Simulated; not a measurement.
# Sn (diamond type): a single-point run

Wanted: a converged single-point run for Sn (diamond type), and a check of what comes out. The structure is shown as the input types it.

Program: an electronic-structure code. Level of theory: DFT, PBE, all-electron PAW with datasets made for the crystal, scalar-relativistic. These are calculated values, not measurements.

**Experimental background.**

Gray tin (α-Sn): measured properties of the diamond-structure phase

In gray tin each atom is bound covalently to four tetrahedral neighbours in the diamond structure (Fd-3m), and reference works give a cubic lattice constant of 6.4892 Å at room temperature [4] and a density of 5.75 g/cm³ [7]. This open structure is the stable one only below the transition to metallic white tin at 286.2 K, so gray tin at room temperature is metastable.

The two phases lie close in energy. Forming gray tin from white tin at the transition has a compiled enthalpy of −2.25 kJ/mol [2]. That figure includes the thermal and zero-point energies of both phases, whose difference is not negligible beside so small a quantity, and it should not be equated with a static energy difference.

The lattice vibrations were measured on a bulk crystal at 90 K by inelastic neutron scattering, and the frequencies are quoted here from a compilation. The optical mode at Γ lies at 6.00 ± 0.06 THz [1]. At X the modes are TA 1.25 ± 0.06, LA/LO 4.67 ± 0.06 and TO 5.51 ± 0.08 THz; at L they are TA 1.00 ± 0.04, LA 4.15 ± 0.04, LO 4.89 ± 0.08 and TO 5.74 ± 0.12 THz [1]. The compiled molar heat capacity at constant pressure is 19.09 J/(mol K) at 100 K [1] and 25.656 J/(mol K) at the transition [2]. A compiled standard entropy of 44.8 J/(mol K) [8] is slightly above the usual value, near 44.

The bonding leaves no gap between filled and empty states: the compiled band gap at 300 K is 0.0 eV [6], as expected of a zero-gap semimetal. The light electron at Γ8 has a density-of-states mass of 0.0236 ± 0.0002 m₀ at 1.3 K [10]. Interband magnetoreflection gives hole masses of 0.195 m₀ at Γ8 and 0.058 m₀ at Γ7 [10]. Infrared reflectance at room temperature gives a high-frequency dielectric constant of 24 [9].

At higher energies, reflectance shows a valence-band splitting of 0.47 eV in the E1 peak [14]. The same compilation places the X4 to X1 transition at 3.5 eV at room temperature [14], but this is an old assignment of the E2 peak, and the number is safer as a peak position than as a level separation at X.

One value comes from a strained film. For 20 nm of α-Sn grown by molecular-beam epitaxy on InSb(100), under about 0.22 % in-plane compression, conversion electron Mössbauer spectroscopy at room temperature gives a ¹¹⁹Sn isomer shift of 2.13 ± 0.01 mm/s relative to SnO₂ [5]. The α-Sn peak dominates the spectra, with a small SnO₂ peak beside it [5].

Some values filed under gray tin belong to white tin and are no test of the diamond structure. Among them are the superconducting critical temperature of 3.722 ± 0.001 K [13], the resistivity of 11.4 × 10⁻⁶ Ω cm at 20 °C [11] and the sublimation enthalpy of 301.2 ± 1.7 kJ/mol at 298.15 K [3]. A linear expansion coefficient of 21.2 × 10⁻⁶ /K at room temperature [12] probably belongs there too, since gray tin expands far less.

Sources

[1] a printed reference work, on heat capacities and phonon frequencies of group IV semiconductors
[2] a printed reference work, on thermodynamic properties of polymorphic elements and minerals
[3] a printed reference work, on standard thermochemical values of elements and compounds
[4] a printed reference work, on crystal structure and properties of common semiconductors
[5] "Structural and electronic properties of the pure and stable elemental 3D topological Dirac semimetal $\alpha$-Sn" (2019, arXiv:1912.01470)
[6] a printed reference work, on band gaps and properties of common semiconductors
[7] a printed reference work, on properties of elemental and III-V semiconductors
[8] a printed reference work, on standard thermodynamic properties of inorganic and organic substances
[9] a printed reference work, on dielectric, optical and structural data of semiconductors
[10] a printed reference work, on effective masses and transport in group IV semiconductors
[11] a printed reference work, on electrical resistivities of metals, alloys and insulators
[12] a printed reference work, on dielectric and thermal expansion data for electronic materials
[13] a printed reference work, on critical temperatures and properties of superconducting elements
[14] a printed reference work, on interband reflectance and modulation spectroscopy of semiconductors

The runs below aren't set against these values.

## 1. Starting point

The structure is cubic, space group Fd-3m (No. 227). The conventional cell has a = 6.521 Å, b = 6.521 Å, c = 6.521 Å, α = 90.00°, β = 90.00°, γ = 90.00°. Sn (site symmetry -43m) is surrounded by 4 Sn at 2.82 Å.

Structure file:

```xyz
2
Lattice="0.0000 3.2605 3.2605 3.2605 0.0000 3.2605 3.2605 3.2605 0.0000" Properties=species:S:1:pos:R:3 pbc="T T T"
Sn    0.0000    0.0000    0.0000
Sn    1.6302    1.6302    1.6302
```

## 2. The run

File input.yaml:

```yaml
crystal:
  lattice:
    - [0.0, 3.2604978867, 3.2604978867]
    - [3.2604978867, 0.0, 3.2604978867]
    - [3.2604978867, 3.2604978867, 0.0]
  atoms:
    - { symbol: Sn, position: [0.0, 0.0, 0.0] }
    - { symbol: Sn, position: [0.25, 0.25, 0.25] }
kpoints:
  mp_grid: { grid: [1, 1, 1] }
scf:
  occupations: { method: fermi_dirac, width: 0.05 }
  max_iter: 100
hamiltonian:
  xc: pbe
  pseudopotentials: { kind: all_electron, datasets: crystal }
output:
  forces: true
  stress: true
  eigenvalues: true
  efg: { contact_densities: true }
```

Run with:

```sh
$ dft run input.yaml --threads 1 --pin off --max-ram 2048MiB --backend cpu --events-out ev --progress --plain --runs-dir out
```

**Question.** How will this run end, and is anything wrong with its input?

The run converged and reported no error, with warnings (crystal datasets made, gradients without spin orbit). It gives a pressure of 59 GPa, which is large; a structure far from rest gives such values too, whatever the setting.

Look at the input: kpoints.mp_grid.grid is [1, 1, 1]. The zone is sampled at a single point, which suits only large cells or molecules.

The test: set kpoints.mp_grid.grid to [9, 9, 9].

Of two timed runs behind this (inputs of 2 atoms), the shorter took 0.96 s of wall time and the longer 5.2 s, on one thread of Arm Neoverse V1. The hosts were shared, and the program was a development build.
